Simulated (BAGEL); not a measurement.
**CASCI(10 orbitals)/cc-pCVDZ (density fitting with cc-pvdz-jkfit) run of S2 (sulfur dimer)**

What is the energy change on altering one bond length of S2 (sulfur dimer) at CASCI(10 orbitals)/cc-pCVDZ (density fitting with cc-pvdz-jkfit)? 

The calculation is run with BAGEL 1.2.2.

4 further runs of the same task are left out: 2 that didn't finish, 2 set aside as unsound or not needed.

**Experimental background.**

Reference works put the equilibrium bond length of gaseous S₂ at 1.889 Å [7] and, rounded, 1.89 Å [8]. The harmonic stretching constant is 725.68 cm⁻¹ for ³²S₂ [7], with 725.6 cm⁻¹ also tabulated [8]; both are harmonic constants, not observed fundamentals. For dissociation into two sulfur atoms, compilations give 102.6 kcal/mol at 298 K [4], a figure that recurs as the S–S bond energy [5], and a D₀ of 4.38 eV [6]. D₀ is counted from the lowest vibrational level to ground-state atoms. A well depth calculated without spin-orbit coupling should therefore exceed it by about 0.09 eV, half from zero-point energy and half from the spin-orbit splitting of the atoms. The compiled enthalpy of formation of the gas is 30.80 ± 0.2 kcal/mol at 0 K [1] and 31.02 kcal/mol at 298.15 K, the latter relative to rhombic sulfur [2]; a third table has 129.03 kJ/mol [3], which falls between them. These enthalpies involve the solid element as well as the molecule, so the dissociation energy is the more direct comparison for a molecular calculation.

The first ionisation energy is compiled as 9.36 eV [9] and 9.4 eV [8], while a photoelectron value of 9.38 eV is quoted from earlier work [10]. The compiled electron affinity is 1.66 eV [11]. Double ionisation was measured by electron-ion coincidence spectroscopy on an effusive vapour from heated HgS, with ion selection used to exclude mercury contamination [10]. Spectra taken at photon energies of 40.81 and 90 eV were very similar and place vertical double ionisation at 27.3 ± 0.8 eV, leading to the ¹Σg⁺ state formed by removing the two outermost πg electrons [10]. By comparison with calculations, the next two dication states were assigned as 1 ³Σu⁺, a weak shoulder with an energy of 28.8 ± 0.8 eV, and 1 ³Δu, a stronger peak near 30.0 ± 0.8 eV [10]. In the charge-separated channel, which yields S⁺ + S⁺, the most prominent feature lies at 30.9 ± 0.8 eV and was identified as 1 ³Πg [10]. The error ranges of neighbouring dication states overlap.

Sources

[1] a printed reference work, on enthalpies of formation of small gas molecules
[2] a printed reference work, on heats and free energies of formation of compounds
[3] a printed reference work, on thermochemical and exergy tables of inorganic chemicals
[4] a printed reference work, on bond dissociation energies of gaseous molecules
[5] a printed reference work, on lone pairs, electronegativity and diatomic bond energies
[6] a printed reference work, on spectroscopic constants of diatomic molecules
[7] a printed reference work, on spectroscopic constants of diatomic molecules
[8] a printed reference work, on atomic polarizabilities and spectroscopic constants of diatomic molecules
[9] a printed reference work, on ionic radii, ionisation potentials and electron affinities
[10] "An experimental and theoretical characterization of the electronic structure of doubly ionised disulfur" (2022, doi:10.1038/s41598-022-16327-8)
[11] a printed reference work, on molecular dipole moments, polarizabilities and electron affinities

This is context; the session makes no direct comparison.

### Step 1. The system as given

S2: 2 atoms, total charge 0, spin state triplet. As SMILES, `S=S`. The bond length is the measured one.

Bond lengths: S1–S2 1.889 Å.

### Step 2. A single-point energy at CASCI(10 orbitals)/cc-pCVDZ (density fitting with cc-pvdz-jkfit)

input.json reads:

```json
{ "bagel": [

{
  "title": "molecule",
  "basis": "cc-pcvdz.json",
  "df_basis": "cc-pvdz-jkfit",
  "angstrom": false,
  "geometry": [
    { "atom": "S", "xyz": [  0.00000000,  0.00000000,  0.00000000 ] },
    { "atom": "S", "xyz": [  0.00000000,  0.00000000,  3.57007059 ] }
  ]
},
{
  "title": "hf"
},
{
  "title": "fci",
  "nstate": 1,
  "ncore": 14,
  "nspin": 2,
  "norb": 10,
  "dipoles": true
}

]}
```

The basis set cc-pCVDZ is read from a file made from the Basis Set Exchange's data (not shown).

The run is started by

```bash
BAGEL_NUM_THREADS=1 BAGEL input.json > input.out
```

Standard output:

```text
* using 1 threads per process

  ===============================================================
  ===============================================================

  *** Geometry ***

  { "atom" : "S", "xyz" : [      0.000000,      0.000000,      0.000000 ] },
  { "atom" : "S", "xyz" : [      0.000000,      0.000000,      3.570071 ] },

  Number of auxiliary basis functions:      224

  Since a DF basis is specified, we compute 2- and 3-index integrals:
    o Being stored without compression. Storage requirement is 0.005 GB

  Number of basis functions:       54
  Number of electrons      :       32

    * METHOD: MOLECULE                             0.03

  *** RHF ***

  === Nuclear Repulsion ===
    71.7072655978

      * DIIS with orbital gradients will be used.

  === RHF iteration (cc-pcvdz.json) ===
      0       -794.99745987          0.00664920           0.01
      1       -795.00769067          0.00197467           0.01
      2       -795.00869410          0.00067885           0.01
      3       -795.00883396          0.00009680           0.01
      4       -795.00883671          0.00001048           0.01
      5       -795.00883676          0.00000328           0.01
      6       -795.00883677          0.00000042           0.01
      7       -795.00883677          0.00000013           0.01
      8       -795.00883677          0.00000001           0.01
      9       -795.00883677          0.00000000           0.01
    * SCF iteration converged.

    * Permanent dipole moment:
           (   -0.000000,     0.000000,     0.000000) a.u.

    * METHOD: HF                                   0.11

  ---------------------------
        FCI calculation
  ---------------------------

  Performs exactly the same way as Knowles & Handy 1984 CPL

  o alpha-beta strings
      length:           130
  o size of the space
      determinant space:  1200
      spin-adapted space: 990

  o single displacement lists (alpha)
      length:          2880
  o single displacement lists (beta)
      length:           100
 Constructing space of all determinants that can formed by removing 1 electron from 3 alpha and 1 beta electrons.

 Space is made up of 4 determinants.
  o forming links

     guess   0:   closed 1.........           open .11.......

  === FCI iteration ===

      0  0      -795.04289158     2.74e-03      0.00
      1  0      -795.05100707     3.02e-04      0.00
      2  0      -795.05109411     3.07e-05      0.00
      3  0      -795.05109498     2.79e-06      0.00
      4  0      -795.05109499     2.84e-07      0.00
      5  0      -795.05109499     2.74e-08      0.00
      6  0      -795.05109499     3.52e-09      0.00
      7  0      -795.05109499     4.90e-10      0.00
      8  0 *    -795.05109499     5.74e-11      0.00

     * ci vector, state   0, <S^2> = 2.0000
       2aa.......     0.9960202174
       a.2......a    -0.0505648035

    * Permanent dipole moment: state 0
           (   -0.000000,     0.000000,    -0.000000) a.u.

    * METHOD: FCI                                  0.02

  ===============================================================
```

Wall time 0.46 s (1 thread of Intel Xeon 6975P-C (Granite Rapids), shared host); peak memory 0.14 GiB.

### Step 3. The distorted shape

input.json reads:

```json
{ "bagel": [

{
  "title": "molecule",
  "basis": "cc-pcvdz.json",
  "df_basis": "cc-pvdz-jkfit",
  "angstrom": false,
  "geometry": [
    { "atom": "S", "xyz": [     0.00000000,     0.00000000,    -0.89251765 ] },
    { "atom": "S", "xyz": [     0.00000000,     0.00000000,     3.57007059 ] }
  ]
},

{
  "title": "hf"
},

{
  "title": "fci",
  "nstate": 1,
  "ncore": 14,
  "nspin": 2,
  "norb": 10,
  "dipoles": true
}

]}
```

The basis set cc-pCVDZ is read from a file made from the Basis Set Exchange's data (not shown).

The run is started by

```bash
BAGEL_NUM_THREADS=1 BAGEL input.json > input.out
```

Standard output:

```text
* using 1 threads per process

  ===============================================================
  ===============================================================

  *** Geometry ***

  { "atom" : "S", "xyz" : [      0.000000,      0.000000,     -0.892518 ] },
  { "atom" : "S", "xyz" : [      0.000000,      0.000000,      3.570071 ] },

  Number of auxiliary basis functions:      224

  Since a DF basis is specified, we compute 2- and 3-index integrals:
    o Being stored without compression. Storage requirement is 0.005 GB

  Number of basis functions:       54
  Number of electrons      :       32

    * METHOD: MOLECULE                             0.02

  *** RHF ***

  === Nuclear Repulsion ===
    57.3658124461

      * DIIS with orbital gradients will be used.

  === RHF iteration (cc-pcvdz.json) ===
      0       -794.91847856          0.00477444           0.01
      1       -794.92627001          0.00125905           0.01
      2       -794.92704524          0.00057632           0.01
      3       -794.92715459          0.00008312           0.01
      4       -794.92715632          0.00000697           0.01
      5       -794.92715634          0.00000112           0.01
      6       -794.92715634          0.00000040           0.01
      7       -794.92715634          0.00000007           0.01
      8       -794.92715634          0.00000001           0.01
    * SCF iteration converged.

    * Permanent dipole moment:
           (   -0.000000,    -0.000000,    -0.000000) a.u.

    * METHOD: HF                                   0.09

  ---------------------------
        FCI calculation
  ---------------------------

  Performs exactly the same way as Knowles & Handy 1984 CPL

  o alpha-beta strings
      length:           130
  o size of the space
      determinant space:  1200
      spin-adapted space: 990

  o single displacement lists (alpha)
      length:          2880
  o single displacement lists (beta)
      length:           100
 Constructing space of all determinants that can formed by removing 1 electron from 3 alpha and 1 beta electrons.

 Space is made up of 4 determinants.
  o forming links

     guess   0:   closed .1........           open 1.1.......

  === FCI iteration ===

      0  0      -794.97252063     3.20e-03      0.00
      1  0      -794.98458466     4.63e-04      0.00
      2  0      -794.98475720     7.72e-05      0.00
      3  0      -794.98476329     1.17e-05      0.00
      4  0      -794.98476342     1.37e-06      0.00
      5  0      -794.98476342     1.95e-07      0.00
      6  0      -794.98476342     3.18e-08      0.00
      7  0      -794.98476342     5.31e-09      0.00
      8  0      -794.98476342     4.79e-10      0.00
      9  0 *    -794.98476342     4.52e-11      0.00

     * ci vector, state   0, <S^2> = 2.0000
       a2a.......    -0.9920849660
       a2.......a    -0.0736828481
       a.a2......    -0.0650454306
       .2a.....a.    -0.0589200756

    * Permanent dipole moment: state 0
           (   -0.000000,    -0.000000,     0.000000) a.u.

    * METHOD: FCI                                  0.02

  ===============================================================
```

Run time: 0.46 s. Hardware: 1 thread of Intel Xeon 6975P-C (Granite Rapids), shared host; peak memory 0.14 GiB.

### Step 4. What came out

Level: CASCI(10 orbitals)/cc-pCVDZ (density fitting with cc-pvdz-jkfit), 14 inactive orbitals.

| quantity | value |
| --- | --- |
| first shape: total energy | -795.05109 Eh |
| first shape: dipole moment (of the density that the program reports) | 0.00 D |
| distorted shape: total energy | -794.98476 Eh |
| distorted shape: dipole moment (of the density that the program reports) | 0.00 D |
| energy change with the S1–S2 bond stretched from 1.889 to 2.361 Å | 1.805 eV |

What this shows: With the S1–S2 bond stretched from 1.889 to 2.361 Å the energy rises by 1.80 eV (42 kcal/mol). The first shape isn't relaxed at this level, so the change isn't measured from a minimum.
